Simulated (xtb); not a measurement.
# GFN0-xTB run of CH3I (methyl iodide)

What is the vertical singlet–triplet gap of CH3I (methyl iodide) at GFN0-xTB? 

The results are computed with xtb 6.7.1 later snapshot.

9 further runs of the same task are left out: 9 set aside as unsound or not needed.

**Experimental background.**

The most precise values here come from optical frequency comb Fourier transform spectroscopy of the vapour in a multipass cell at 296 K. A fit to the ν₄ band, the degenerate asymmetric C–H stretch, places its origin at 3060.07846 ± 0.00003 cm⁻¹ [1]. The hot band ν₃+ν₄−ν₃ has its origin at 3062.04686 ± 0.00005 cm⁻¹ [1]; it starts from a molecule already excited in ν₃, the C–I stretch, and so is not a fundamental. The same fits give A = 5.144014 ± 0.000002 and B = 0.25033919 ± 0.00000003 cm⁻¹ for the v₄ = 1 state, and A = 5.147074 ± 0.000009 and B = 0.24852518 ± 0.00000002 cm⁻¹ for v₃ = v₄ = 1 [1]. These are constants of vibrationally excited states; for the ground state, a reference work gives B₀ = 0.250217 cm⁻¹ [3], and the 7501.31 MHz of another [2] is the same value in other units. The symmetric stretch ν₁ is centred at 2971 cm⁻¹ in the comb spectrum [1], against a compiled 2953.2 cm⁻¹ [3]; Fermi resonance with 2ν₅, and the way it is allowed for, may explain the difference. The other compiled fundamentals are ν₂ = 1250.8, ν₃ = 533.2, ν₅ = 1438.2 and ν₆ = 882.7 cm⁻¹, with ν₄ at 3060.3 cm⁻¹ [3].

The remaining values are taken from reference works and are not offered as fine tests. The C–H bond length is listed as 1.100 ± 0.01 Å, a dated value that is probably too long, and the C–I length as 2.140 ± 0.005 Å, both from spectroscopy [4]; another reference work gives 2.132 Å for C–I [5]. The dipole moment is given as 1.62 D [7] and, in an older value, as 1.59 D [6]. An older mean polarisability is 7.29 × 10⁻²⁴ cm³ [13]. The first ionisation energy is listed as 9.538 eV [3], and photoelectron values are 9.54 eV (vertical, e orbital) and 9.55 eV (adiabatic, to the ²E₃/₂ cation) [8]; the order of the last two is not significant at this precision. The A–X absorption continuum peaks at 38600 cm⁻¹ [3]. The C–I bond strength is 239 kJ/mol [11], or about 2.5 eV, while an old thermochemical value of 2.33 eV [3] appears too low. Relative to a static calculation without spin–orbit coupling, the C–H stretching fundamentals lie roughly 4 % below the harmonic wavenumbers, and spin–orbit coupling lowers both the first ionisation energy and the C–I dissociation energy by roughly 0.3 eV, the latter being lowered by a further 0.2 eV or so by zero-point motion. The gas-phase enthalpy of formation is 14.4 kJ/mol [10] and the proton affinity 691.7 kJ/mol [9]. The ¹²⁷I quadrupole coupling constant in the gas is −1934 MHz, and −1929 MHz in the deuterated species [12].

Sources

[1] "Line Positions and Intensities of the {\nu}$_4$ Band of Methyl Iodide Using Mid-Infrared Optical Frequency Comb Fourier Transform Spectroscopy" (2020, arXiv:2007.03718)
[2] a printed reference work, on rotational energy levels of symmetric rotor molecules
[3] a printed reference work, on electronic states and constants of methyl halide molecules
[4] a printed reference work, on bond lengths and angles of small carbon compounds
[5] a printed reference work, on hydrolysis kinetics and structure of acyl halides
[6] a printed reference work, on direct reactions of metals with organic halides
[7] a printed reference work, on permittivity and dipole moments of gases
[8] a printed reference work, on ionization energies of small gas-phase molecules
[9] a printed reference work, on gas-phase proton affinities of small molecules
[10] a printed reference work, on standard thermodynamic properties of chemical substances
[11] a printed reference work, on naming, properties and preparation of alkyl halides
[12] a printed reference work, on iodine nuclear quadrupole resonance frequencies and coupling constants
[13] a printed reference work, on dielectric and polar properties of organic molecules

The runs below aren't set against these values.

### Step 1. The system as given

CH3I has 5 atoms, charge 0, and is taken as a singlet. As SMILES, `CI`. The shape is that of a GFN2-xTB optimisation.

Bond lengths: C1–I2 2.143 Å, C1–H3 1.083 Å, C1–H4 1.083 Å, C1–H5 1.083 Å. Angles: I2–C1–H3 108.2°, I2–C1–H4 108.2°, I2–C1–H5 108.2°, H3–C1–H4 110.7°, H3–C1–H5 110.7°, H4–C1–H5 110.7°.

### Step 2. Energy and forces at GFN0-xTB

mol.coord

```
$coord
     -0.082543237124     -0.304680543073      0.286747042151  c
      0.701485234722      2.588320078377     -2.436423892480  i
      1.425987333643     -1.684086127744      0.206055736629  h
     -0.169206077199      0.565273775659      2.136278692106  h
     -1.875723254042     -1.164808285958     -0.192657578406  h
$end
```

Run with:

```bash
xtb mol.coord --grad --gfn 0 > xtb.out
```

Log:

```text
* xtb version 6.7.1
   ID    Z sym.   atoms
    1    6 c      1
    2   53 i      2
    3    1 h      3-5

           -------------------------------------------------
          |                Calculation Setup                |
           -------------------------------------------------

          program call               : xtb mol.coord --grad --gfn 0
          coordinate file            : mol.coord
          omp threads                :                     1

           -------------------------------------------------
          |                 G F N 0 - x T B                 |
           -------------------------------------------------

      * Hamiltonian:
        H0-scaling (s, p, d)           2.000000    2.486800    2.270000
        zeta-weighting                 1.000000
      * Dispersion:
        s8                             2.850000
        a1                             0.800000
        a2                             4.600000
        s9                             0.000000
      * Repulsion:
        kExp                           1.500000
        rExp                           1.000000
      * Coulomb:
        alpha                          0.000000
        third order                    atomic
        anisotropic                    false
      * Polar bond correction:
        rad-shift                      0.053700
        strength                      -0.012900
        en-exp                         3.484700
        en-scale                       0.509700

          ...................................................
          :                      SETUP                      :
          :.................................................:
          :  # basis functions                  20          :
          :  # atomic orbitals                  19          :
          :  # shells                           11          :
          :  # electrons                        14          :
          :  electronic temp.          300.0000000     K    :
          :  accuracy                    1.0000000          :
          :  -> integral cutoff          0.2500000E+02      :
          :  -> integral neglect         0.1000000E-07      :
          ...................................................
  Checking positiv definite overlap ...  done.

         #    Occupation            Energy/Eh            Energy/eV
      -------------------------------------------------------------
         1        2.0000           -0.6594079             -17.9434
         2        2.0000           -0.6183422             -16.8259
         3        2.0000           -0.5344961             -14.5444
         4        2.0000           -0.5344882             -14.5442
         5        2.0000           -0.4831621             -13.1475
         6        2.0000           -0.4218575             -11.4793
         7        2.0000           -0.4218568             -11.4793 (HOMO)
         8                         -0.2664982              -7.2518 (LUMO)
         9                         -0.1282994              -3.4912
        10                         -0.1067275              -2.9042
        11                         -0.1067252              -2.9041
        12                         -0.0529169              -1.4399
       ...                                ...                  ...
        19                          0.4085467              11.1171
      -------------------------------------------------------------
                  HL-Gap            0.1553586 Eh            4.2275 eV
             Fermi-level            0.0000000 Eh            0.0000 eV

 EHT (total)                   0 d,  0 h,  0 min,  0.001 sec
 EHT setup                      ...        0 min,  0.000 sec (  3.506%)
 Coordination number            ...        0 min,  0.000 sec (  1.234%)
 EEQ model density              ...        0 min,  0.000 sec (  1.797%)
 D4 Dispersion                  ...        0 min,  0.000 sec (  8.702%)
 Integral evaluation            ...        0 min,  0.000 sec ( 21.606%)
 Cholesky factorization         ...        0 min,  0.000 sec (  2.685%)
 Zeroth order Hamiltonian       ...        0 min,  0.000 sec ( 19.954%)
 Gradient calculation           ...        0 min,  0.000 sec ( 33.267%)

         :::::::::::::::::::::::::::::::::::::::::::::::::::::
         ::                     SUMMARY                     ::
         :::::::::::::::::::::::::::::::::::::::::::::::::::::
         :: total energy              -7.295719234053 Eh    ::
         :: gradient norm              0.011199926806 Eh/a0 ::
         :: HOMO-LUMO gap              4.227522983490 eV    ::
         ::.................................................::
         :: H0 energy                 -7.347221444385 Eh    ::
         :: repulsion energy           0.067835085372 Eh    ::
         :: electrostat energy        -0.015711832708 Eh    ::
         :: -> Gsolv                   0.000000000000 Eh    ::
         ::    -> Gsasa                0.000000000000 Eh    ::
         ::    -> Gshift               0.000000000000 Eh    ::
         :: dispersion energy         -0.000621042332 Eh    ::
         :: short-range corr.          0.000000000000 Eh    ::
         :: add. restraining           0.000000000000 Eh    ::
         :: total charge              -0.000000000000 e     ::
         :::::::::::::::::::::::::::::::::::::::::::::::::::::

           -------------------------------------------------
          |                Property Printout                |
           -------------------------------------------------

    * Orbital Energies and Occupations

         #    Occupation            Energy/Eh            Energy/eV
      -------------------------------------------------------------
         1        2.0000           -0.6594079             -17.9434
         2        2.0000           -0.6183422             -16.8259
         3        2.0000           -0.5344961             -14.5444
         4        2.0000           -0.5344882             -14.5442
         5        2.0000           -0.4831621             -13.1475
         6        2.0000           -0.4218575             -11.4793
         7        2.0000           -0.4218568             -11.4793 (HOMO)
         8                         -0.2664982              -7.2518 (LUMO)
         9                         -0.1282994              -3.4912
        10                         -0.1067275              -2.9042
        11                         -0.1067252              -2.9041
        12                         -0.0529169              -1.4399
        13                         -0.0529156              -1.4399
        14                          0.0196511               0.5347
        15                          0.0196611               0.5350
        16                          0.2825314               7.6881
        17                          0.2826114               7.6902
        18                          0.3297776               8.9737
        19                          0.4085467              11.1171
      -------------------------------------------------------------
                  HL-Gap            0.1553586 Eh            4.2275 eV
             Fermi-level            0.0000000 Eh            0.0000 eV

     #   Z          covCN         q      C6AA      α(0)
     1   6          3.732    -0.265    29.036     7.782
     2  53          0.977    -0.138   380.634    33.700
     3   1          0.932     0.134     1.503     1.917
     4   1          0.932     0.134     1.503     1.917
     5   1          0.932     0.134     1.503     1.917

 Mol. C6AA /au·bohr⁶  :        813.157190
 Mol. C8AA /au·bohr⁸  :      52162.860078
 Mol. α(0) /au        :         47.232776

Wiberg/Mayer (AO) data.
largest (>0.10) Wiberg bond orders for each atom

 ---------------------------------------------------------------------------
     #   Z sym  total        # sym  WBO       # sym  WBO       # sym  WBO
 ---------------------------------------------------------------------------
     1   6      3.963 --     2      1.090     3      0.958     5      0.958
                             4      0.958
     2  53      1.192 --     1      1.090
     3   1      0.987 --     1      0.958
     4   1      0.987 --     1      0.958
     5   1      0.987 --     1      0.958
 ---------------------------------------------------------------------------

Topologies differ in total number of bonds
Writing topology from bond orders to xtbtopo.mol

 dipole moment from electron density (au)
     X       Y       Z
  -0.2188  -0.8075   0.7602  total (Debye):    2.873

           -------------------------------------------------
          | TOTAL ENERGY               -7.295719234053 Eh   |
          | GRADIENT NORM               0.011199926806 Eh/α |
          | HOMO-LUMO GAP               4.227522983490 eV   |
           -------------------------------------------------

------------------------------------------------------------------------
------------------------------------------------------------------------
 total:
 * wall-time:     0 d,  0 h,  0 min,  0.006 sec
 *  cpu-time:     0 d,  0 h,  0 min,  0.006 sec
 * ratio c/w:     1.000 speedup
 SCF:
 * wall-time:     0 d,  0 h,  0 min,  0.001 sec
 *  cpu-time:     0 d,  0 h,  0 min,  0.001 sec
 * ratio c/w:     0.999 speedup
```

Standard error:

```text
normal termination of xtb
```

It took 0.017 s on 1 thread of Arm Neoverse V2, shared host.

(Continued in part 2 of 2.)
